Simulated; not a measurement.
# LiH: phonon spectrum, part 2 of 2

The task, for LiH: relax to small forces and stress and compute the phonon dispersion and the harmonic thermodynamics.

DFT PBEsol, scalar-relativistic, plane waves, PAW.

### Step 3. Force constants and dispersion

input.yaml

```yaml
crystal:
  lattice:
    - [0.0, 1.9900792185, 1.9900792185]
    - [1.9900792185, 0.0, 1.9900792185]
    - [1.9900792185, 1.9900792185, 0.0]
  atoms:
    - { symbol: Li, position: [0.0, 0.0, 0.0] }
    - { symbol: H, position: [0.5, 0.5, 0.5] }
basis:
  ecutwfc: 420
kpoints:
  mp_grid: { grid: [12, 12, 12] }
hamiltonian:
  xc: pbesol
scf:
  occupations: { method: fixed }
output:
  eigenvalues: true
phonons:
  method: dfpt
  dielectric: true
  rigid_motions: translations
  qmesh: [4, 4, 4]
  temperatures: { t_max: 1000, t_step: 100 }
  qpath:
    path:
      - [[0.0, 0.0, 0.0], [0.5, 0.0, 0.5], [0.625, 0.25, 0.625]]
      - [[0.375, 0.375, 0.75], [0.0, 0.0, 0.0], [0.5, 0.5, 0.5], [0.5, 0.25, 0.75], [0.5, 0.0, 0.5]]
    npoints: 8
```

Command:

```
$ dft run input.yaml --threads 1 --pin off --max-ram 2560MiB --backend cpu --events-out ev --progress --plain --runs-dir out
```

The program printed:

```text
Warning: RAYON_NUM_THREADS=1 ignored (pool sized by the plan → 1); use --threads N
Engine: dft, x86_64-unknown-linux-gnu
Pseudopotentials: kind: paw
Pseudopotential: Li, paw, valence charge 3, recommended cutoff 420 eV (normal), Li.paw
Pseudopotential: H, paw, valence charge 1, recommended cutoff 420 eV (normal), H.paw
Functional definition: PBEsol
  exchange = pbesol_x
  correlation = pbesol_c
Crystal: 2 atoms, lattice volume = 15.763 Å³
Basis set: ecut = 420 eV, 331 PW (Γ), exchange–correlation on 40×40×40 points (8 copies of the dense FFT grid, shifted against one another)
Bands: 6, of which v1, the nominal top of the filled ones, is band 2 counted from 1 (1 counted from 0)
Symmetry: 48 space group operations
k-points: 163 of 1728 (irreducible under 8 space group operations, time reversal used)
Non-local potential: Li, projectors of the file, l = 0: 3, l = 1: 2, l = 2: 1
Non-local potential: H, projectors of the file, l = 0: 2, l = 1: 1
PAW form: soft (Blöchl's): semilocal exchange-correlation on the pseudo side does not see the compensation charge
PAW one-centre angular grid: Li, 110 points (default); XC on 64 Gauss nodes
PAW one-centre angular grid: H, 110 points (default); XC on 64 Gauss nodes
Initial density: superposition of atomic densities (neutral atoms: chi_scale 0, normalization atom), corrected by the library's trained network
Initial wavefunctions: pseudopotential atomic-orbital guess
Functional: x = pbesol(κ = 0.804, μ = 0.12345679012345678), c = pbesol(β = 0.046)
SCF iter   1: F=—  HF=-219.506077 eV  |F-HF|=—  |Δ(HF+E_count)|=         —  Δρ=7.70e-3  dr2=6.26e-3  ethr=1.77e-3  ⟨swp⟩=3.5  Hψ=6699  notcnv=0  defer=295
preconditioner: auto → none  [insulator: Δε(μ)=2.643 eV  Ē_g=14.170 eV  n_scr=0 (ndim 8)  ℏωp=13.2 eV  f_vac=0.000  ε∞_Penn≈1.9]
SCF iter   2: F=—  HF=-219.503564 eV  |F-HF|=—  |Δ(HF+E_count)|=   2.51e-3  Δρ=2.88e-3  dr2=8.42e-4  ethr=1.56e-4  ⟨swp⟩=1.2  Hψ=2310  notcnv=0  defer=263
SCF iter   3: F=—  HF=-219.503190 eV  |F-HF|=—  |Δ(HF+E_count)|=   3.75e-4  Δρ=1.61e-4  dr2=3.48e-6  ethr=2.10e-5  ⟨swp⟩=2.8  Hψ=1400  notcnv=0  defer=227
SCF iter   4: F=—  HF=-219.503188 eV  |F-HF|=—  |Δ(HF+E_count)|=   2.01e-6  Δρ=6.90e-5  dr2=5.57e-7  ethr=8.70e-8  ⟨swp⟩=2.0  Hψ=1142  notcnv=0
SCF iter   5: F=—  HF=-219.503188 eV  |F-HF|=—  |Δ(HF+E_count)|=   5.00e-7  Δρ=1.36e-5  dr2=2.09e-8  ethr=1.39e-8  ⟨swp⟩=1.1  Hψ=997  notcnv=0
SCF iter   6: F=—  HF=-219.503188 eV  |F-HF|=—  |Δ(HF+E_count)|=   7.40e-9  Δρ=1.48e-6  dr2=2.50e-10  ethr=5.23e-10  ⟨swp⟩=1.2  Hψ=1009  notcnv=0
SCF iter   7: F=-219.503188 eV  HF=-219.503188 eV  |F-HF|=3.13e-13  |Δ(HF+E_count)|=  8.11e-11  Δρ=7.18e-8  dr2=6.09e-13  ethr=2.50e-12  ⟨swp⟩=4.8  Hψ=3350  notcnv=0
SCF 1 converged in 7 iterations: F = -219.503188 eV  dr2 = 6.09e-13
NSCF: frozen V_eff on 1 k-points
DFPT response loops at Γ: preconditioner auto → none (the input reference at scf.mixing.eps_inf says where Resta's filter doesn't serve); β = 0.50; Broyden in place of MSR1
── the response to a field inside a basis, on 12×12×12 k-points: an SCF that follows is theirs, and a resumed run solves both again ──
Bands: 3, of which v1, the nominal top of the filled ones, is band 2 counted from 1 (1 counted from 0)
k-points: 182 of 1728 (irreducible under 12 space group operations)
Initial density: handed on by an earlier stage of this run
Initial wavefunctions: pseudopotential atomic-orbital guess (no wavefunctions were taken with the density)
Eigensolver: Dense (182 Hₖ)
SCF iter   1: F=—  HF=-219.503708 eV  |F-HF|=—  |Δ(HF+E_count)|=         —  Δρ=2.72e-4  dr2=1.47e-6  ethr=1.00e-1
preconditioner: auto → none  [insulator: Δε(μ)=3.030 eV  Ē_g=9.086 eV  n_scr=0 (ndim 8)  ℏωp=13.2 eV  f_vac=0.000  ε∞_Penn≈3.1]
SCF iter   2: F=—  HF=-219.503711 eV  |F-HF|=—  |Δ(HF+E_count)|=   2.59e-6  Δρ=1.37e-4  dr2=3.57e-7  ethr=3.68e-8
SCF iter   3: F=-219.503712 eV  HF=-219.503712 eV  |F-HF|=1.60e-9  |Δ(HF+E_count)|=   9.69e-7  Δρ=5.25e-6  dr2=5.16e-10  ethr=8.93e-9
SCF 1 converged in 3 iterations: F = -219.503712 eV  dr2 = 5.16e-10
DFPT response loops at Γ: mixed as the last ones told, above
NSCF: frozen V_eff on 72 k-points
NSCF: frozen V_eff on 1872 k-points
DFPT response loops at q = (0, 0, 0.25) (fractional): mixed as the last ones told, above
NSCF: frozen V_eff on 952 k-points
DFPT response loops at q = (0, 0, -0.5) (fractional): mixed as the last ones told, above
NSCF: frozen V_eff on 1020 k-points
DFPT response loops at q = (0, 0.25, 0.25) (fractional): mixed as the last ones told, above
NSCF: frozen V_eff on 3456 k-points
DFPT response loops at q = (0, 0.25, -0.5) (fractional): mixed as the last ones told, above
NSCF: frozen V_eff on 1872 k-points
DFPT response loops at q = (0, 0.25, -0.25) (fractional): mixed as the last ones told, above
NSCF: frozen V_eff on 560 k-points
DFPT response loops at q = (0, -0.5, -0.5) (fractional): mixed as the last ones told, above
NSCF: frozen V_eff on 1020 k-points
DFPT response loops at q = (0.25, -0.5, -0.25) (fractional): mixed as the last ones told, above
SCF converged after 7 iterations
Free energy (F): -219.503188 eV
Harris-Foulkes:  -219.503188 eV  (|F-HF|=3.13e-13)
Internal energy: -219.503188 eV  (E = F + TS)
E sigma→0 (E₀):  -219.503188 eV
Fermi energy:    0.914218 eV
--- Per-component energies (eV) ---
  E_band       = -88.565906
  E_kinetic    = 35.775245
  E_local      = -123.244625  (includes V_loc(G=0)·N_el)
  E_nonlocal   = -31.716032
  E_hartree    = 34.371451
  E_xc         = -19.845222
  E_vxc        = -25.814581  (∫ρ·V_xc dr)
  E_paw        = -20.078521  (= ΣΔE_a)
  E_vpaw       = -12.307710  (= ΣTr[D̂ρ^β])
  E_aug_tail   = -0.001105  (compensation charges beyond the density's cutoff)
  E_ewald      = -94.764379
  E_smearing   = -0.000000  (= −TS)
  E_closure    = 0.000000  (closes the sum)
  Σ components = -219.503188   (vs F -219.503188, Δ=0.00e0)
--- Band table (eV; the first three rows and the last of 163) ---
  k-point 0: bands = ["-42.7871", "-4.7151", "17.2870", "18.8919", "18.8919", "18.8919"]
  k-point 1: bands = ["-42.7835", "-4.5909", "16.1387", "18.1489", "18.5870", "18.5870"]
  k-point 2: bands = ["-42.7737", "-4.2240", "13.4249", "17.0805", "18.0242", "18.0242"]
  k-point 162: bands = ["-42.7169", "0.6649", "5.9660", "5.9660", "12.6928", "18.6812"]
--- Phonons (Γ-DFPT): 2 representative perturbations + reference, on 163 of 1728 k-points (Σ response iterations 7) ---
  k mesh reduced under 8 symmetry operations, with k and −k counted as one. Each operation leaves every solved perturbation unchanged. A smaller set is not considered because the run solves the response to a homogeneous field
  ASR residual: 4.106e-5 → 0.000e0 eV/Å²; symmetrization residual: 1.098e-7 eV/Å²
  ASR residual per site (eV/Å²): 3.15e-6 4.11e-5
  Γ frequencies (cm⁻¹): 0.00 0.00 0.00 621.04 621.04 621.04
  ε∞ (high-frequency dielectric tensor):
        4.695660     0.000000    -0.000000
        0.000000     4.695660    -0.000000
       -0.000000    -0.000000     4.695660
  ε⁰ (static dielectric tensor: ions relaxed, cell fixed):
       14.203619    -0.000000    -0.000000
       -0.000000    14.203619    -0.000000
       -0.000000    -0.000000    14.203619
  ε⁰ − ε∞ (ionic part):
        9.507959    -0.000000    -0.000000
       -0.000000     9.507959    -0.000000
       -0.000000    -0.000000     9.507959
  softest optical mode at Γ: 621.04 cm⁻¹; the repairs (sum rule, projections) moved no ω² at Γ by more than (3.35 cm⁻¹)²
  Born effective charges Z* (e; rows j = field, columns β = displacement):
    site 0:
         1.01684   -0.00000   -0.00000
        -0.00000    1.01684   -0.00000
        -0.00000    0.00000    1.01684
    site 1:
        -1.01684    0.00000    0.00000
         0.00000   -1.01684    0.00000
         0.00000   -0.00000   -1.01684
  Z* charge neutrality: 5.844e-4 e pre-enforcement
  solved inside a basis spanned on kpoints, on 12×12×12 k-points, its susceptibility summed on 16×16×16: ε∞ is read to err by 1.6e-2, Z* by 7.7e-3 e (field_mesh: kpoints solves on kpoints); Z* is corrected for what the basis lacks
  optical modes at Γ without the LO–TO term, one row a degenerate level:
      ω (cm⁻¹)  modes    IR ((D/Å)²/amu)
        621.04      3            81.3065
  optical modes at Γ + LO–TO along q̂ = [1.0000, 0.0000, 0.0000]:
      ω (cm⁻¹)  modes    IR ((D/Å)²/amu)
        621.04      2            54.2043
       1080.11      1            27.1022
  optical modes at Γ + LO–TO along q̂ = [0.0000, 1.0000, 0.0000]:
      ω (cm⁻¹)  modes    IR ((D/Å)²/amu)
        621.04      2            54.2043
       1080.11      1            27.1022
  optical modes at Γ + LO–TO along q̂ = [0.0000, 0.0000, 1.0000]:
      ω (cm⁻¹)  modes    IR ((D/Å)²/amu)
        621.04      2            54.2043
       1080.11      1            27.1022
--- Phonons (arbitrary-q DFPT): 8 irreducible q on the 4×4×4 mesh ---
  q = [0.0000, 0.0000, 0.0000] (star 1, of the zone-centre solve; hermiticity 1.76e-7, symmetrization 3.88e-14): -0.00 -0.00 0.00 621.04 621.04 621.04
  q = [0.0000, 0.0000, 0.2500] (star 8, 2 solved perturbations on 936 of 1728 k-point pairs; hermiticity 6.75e-8, symmetrization 3.11e-14): 209.90 209.90 360.64 742.32 742.32 1077.41
  q = [0.0000, 0.0000, -0.5000] (star 4, 2 solved perturbations on 476 of 1728 k-point pairs; hermiticity 2.58e-9, symmetrization 1.29e-9): 285.79 285.79 526.16 797.05 797.05 1053.15
  q = [0.0000, 0.2500, 0.2500] (star 6, 4 solved perturbations in 1608 linear systems a pass and spin channel, the states on 510 of 1728 k-point pairs; hermiticity 3.79e-8, symmetrization 5.01e-14): 251.09 251.09 348.05 739.99 739.99 1056.82
  q = [0.0000, 0.2500, -0.5000] (star 24, 4 solved perturbations in 5328 linear systems a pass and spin channel, the states on 1728 of 1728 k-point pairs; hermiticity 4.15e-8, symmetrization 1.25e-9): 305.48 338.31 446.29 812.08 868.84 1014.12
  q = [0.0000, 0.2500, -0.2500] (star 12, 4 solved perturbations in 2892 linear systems a pass and spin channel, the states on 936 of 1728 k-point pairs; hermiticity 2.71e-8, symmetrization 1.81e-14): 274.78 332.51 439.98 798.89 839.45 1030.26
  q = [0.0000, -0.5000, -0.5000] (star 3, 4 solved perturbations in 886 linear systems a pass and spin channel, the states on 280 of 1728 k-point pairs; hermiticity 4.36e-8, symmetrization 2.02e-9): 323.61 323.61 430.80 834.28 834.28 1023.22
  q = [0.2500, -0.5000, -0.2500] (star 6, 4 solved perturbations in 1544 linear systems a pass and spin channel, the states on 510 of 1728 k-point pairs; hermiticity 2.81e-8, symmetrization 1.08e-9): 359.05 386.38 386.38 882.32 933.64 933.64
  sum rule: each row above includes the acoustic sum rule's correction from the zone centre's row sums; it moved no ω² by more than (3.33 cm⁻¹)²
  mesh force constants: q→R imaginary residual 1.32e-18; ASR residual 4.106e-5 → 0.000e0 eV/Å²; symmetrization residual 3.553e-15 eV/Å²
  interpolated dispersion: 51 rows × 6 modes
  density of states and harmonic sums: on the 28×28×28 q-mesh, interpolated from the force constants of a 4×4×4 supercell (with the dipole–dipole term)
  largest difference from the sums on the solved wave vectors: F 7.17e-3 eV, S 1.14e-5 and C_V 3.87e-6 eV/K
  zero-point energy: 0.227280 eV/cell   skipped modes (ω ≤ 0): 3   left out of the sums: 2.28e-5 of the cell's modes: C_V's classical limit lies that fraction below 3 k_B per atom; for a crystal, a wire or a layer, F and S can be off by more, and a phonons.interpolated_qmesh denser along its periods is the remedy for the sampling
```

Run time: 63 s. Hardware: 1 thread of Intel Xeon Platinum 8488C (Sapphire Rapids), shared host; peak memory 0.73 GiB.

Frequencies at the path's corners, from the force constants of the 4×4×4 mesh (cm⁻¹):

```
point               frequencies
    X  324 324 431 834 834 1023
    U   319 397 405 828 933 971
    K   319 397 405 828 933 971
    L  286 286 526 797 797 1053
    W   359 386 386 882 934 934
```

Phonon density of states in bins of 40 cm⁻¹:

bin centre (cm⁻¹), share of modes (%) and a bar:
```
       20        0.0 
       60        0.1 
      100        0.2 #
      140        0.6 #
      180        1.2 ###
      220        2.6 ######
      260        5.6 #############
      300       12.9 ##############################
      340        9.1 #####################
      380        4.2 ##########
      420        7.7 ##################
      460        4.2 ##########
      500        1.5 ###
      540        0.0 
      580        0.0 
      620        0.1 
      660        0.6 #
      700        1.3 ###
      740        2.7 ######
      780        7.0 ################
      820       12.0 ############################
      860        5.7 #############
      900        3.1 #######
      940        1.0 ##
      980        3.2 #######
     1020        7.0 ################
     1060        5.9 ##############
     1100        0.3 #
```

phthermo.tsv, divided by the number of atoms:

| T (K) | F_vib (meV) | S (k_B) | C_V (k_B) |
| --- | --- | --- | --- |
| 0 | 113.6 | 0.00 | 0.00 |
| 100 | 113.4 | 0.11 | 0.33 |
| 200 | 110.6 | 0.57 | 1.06 |
| 300 | 103.4 | 1.11 | 1.62 |
| 400 | 91.5 | 1.64 | 2.01 |
| 500 | 75.3 | 2.12 | 2.28 |
| 600 | 55.2 | 2.55 | 2.46 |
| 700 | 31.5 | 2.94 | 2.58 |
| 800 | 4.7 | 3.29 | 2.67 |
| 900 | -25.0 | 3.61 | 2.73 |
| 1000 | -57.4 | 3.90 | 2.78 |

### Step 4. Summary of results

The summary covers parts 1 to 2.

```
                                                quantity                   value
highest frequency on the q mesh (Γ without the LO field)               1077 cm⁻¹
                                       zero-point energy          113.6 meV/atom
                                      S and C_V at 300 K  1.11 and 1.62 k_B/atom
```

What this shows: On the 4×4×4 q mesh all modes are real. At 300 K the heat capacity has reached 54 % of the Dulong–Petit value: stiff, high modes are still partly frozen out. Against the measured lattice constant a of LiH, 4.083 Å (a printed reference work, textbook), the calculated 3.980 Å is off by -2.5 %. That is the cell relaxed with PBEsol. The calculation is for a static lattice.
